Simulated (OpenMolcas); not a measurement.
**M06-HF/ANO-R2 (sfX2C) run of HNO2 (SMILES O=NO)**

Wanted: energy and forces of HNO2. 

The results are computed with OpenMolcas 26.06.

9 further runs of the same task are left out: 9 set aside as unsound or not needed.

## 1. The structure to begin with

HNO2: 4 atoms, total charge 0, spin state singlet. SMILES: `O=NO`. Geometry: relaxed at PBE0-D4/def2-TZVP.

Bond lengths: O1–N2 1.162 Å, N2–O3 1.397 Å, O3–H4 0.967 Å. Angles: O1–N2–O3 111.2°, N2–O3–H4 102.9°.

## 2. Energy and forces at M06-HF/ANO-R2 (sfX2C)

mol.xyz reads:

```xyz
4

O      0.413650     0.047230     1.437260
N      0.320150    -0.419400     0.377370
O     -0.362650     0.434660    -0.492650
H     -0.371140    -0.062490    -1.321980
```

job.inp reads:

```
>>> EXPORT MOLCAS_PRINT=2

&GATEWAY
  Coord=mol.xyz
  Basis=ANO-R2
  Group=NoSym

&SEWARD

&SCF
  KSDFT=M06HF
  Thresholds=1e-07 0.0001 0.0001 0.001
  PrOrbitals=1 1

&ALASKA
```

The run is started by

```sh
$ export MOLCAS_MEM=1860
$ pymolcas job.inp > job.log
```

Q: Predict the results. Wanted: total energy; dipole moment; HOMO energy; LUMO energy; HOMO–LUMO gap; largest force on an atom.

Answer, from the run:

At M06-HF/ANO-R2 (sfX2C):

| quantity | value |
| --- | --- |
| total energy | -205.87842 Eh |
| dipole moment | 2.31 D |
| HOMO energy | -12.78 eV |
| LUMO energy | 0.31 eV |
| HOMO–LUMO gap | 13.09 eV |
| largest force on an atom | 1.143 eV/Å |

Mulliken charges run from -0.06 on O3 to +0.06 on N2. The largest force is 1.14 eV/Å: the shape isn't a stationary point for this species at this level.

**Sources of the measured values.**

Nitrous acid has planar trans and cis conformers, which need separate calculations. For the ideal gas at 0 K, a reference work gives formation enthalpies from the elements of $-17.37 \pm 0.32$ kcal/mol (trans) and $-16.85 \pm 0.32$ kcal/mol (cis) [1]. Another compilation gives $-78.66$ and $-76.57$ kJ/mol, respectively, for the gas [2]; these fit room temperature rather than 0 K, since the thermal shift makes the formation enthalpy more negative by roughly 6 kJ/mol. Both place trans lower, by $0.52$ kcal/mol [1] and $2.09$ kJ/mol [2]. Zero-point energy makes the 0 K formation enthalpies less negative than static reaction energies, by roughly 5 kcal/mol. The total dipole moment of the gas-phase cis conformer is compiled as $1.423$ D [4].

Infrared spectra were taken at 11 K in solid argon, on material sublimed from electron-irradiated ice and redeposited with the argon; both conformers were identified by comparison with literature band positions [3]. The trans lines include the O–H stretch at $3568.4$ cm$^{-1}$, the N=O stretch at $1688.1$ cm$^{-1}$ and, as the lower member of a close pair, the N–O–H bend at $1263.8$ cm$^{-1}$ [3]. For cis, the N=O stretch lies at $1632.8$ cm$^{-1}$ and the N–O stretch at $850.2$ cm$^{-1}$ [3]. These are anharmonic fundamentals of a molecule held in a matrix. A harmonic calculation should place the O–H stretch higher, by roughly 200 cm$^{-1}$, mostly through anharmonicity, with a smaller contribution from the lowering of this mode by argon.

Sources

[1] a printed reference work, on enthalpies of formation of small gas molecules
[2] a printed reference work, on thermochemical data and chemical exergy of inorganic compounds
[3] "VIZSLA -- Versatile Ice Zigzag Sublimation Setup for Laboratory Astrochemistry" (2021, arXiv:2107.00445)
[4] a printed reference work, on electric dipole moments of small molecules

Cost: the OpenMolcas run behind this (4 atoms in its input) needed 53 s on one thread of Arm Neoverse V1. The host was shared with other jobs, which can slow a run.
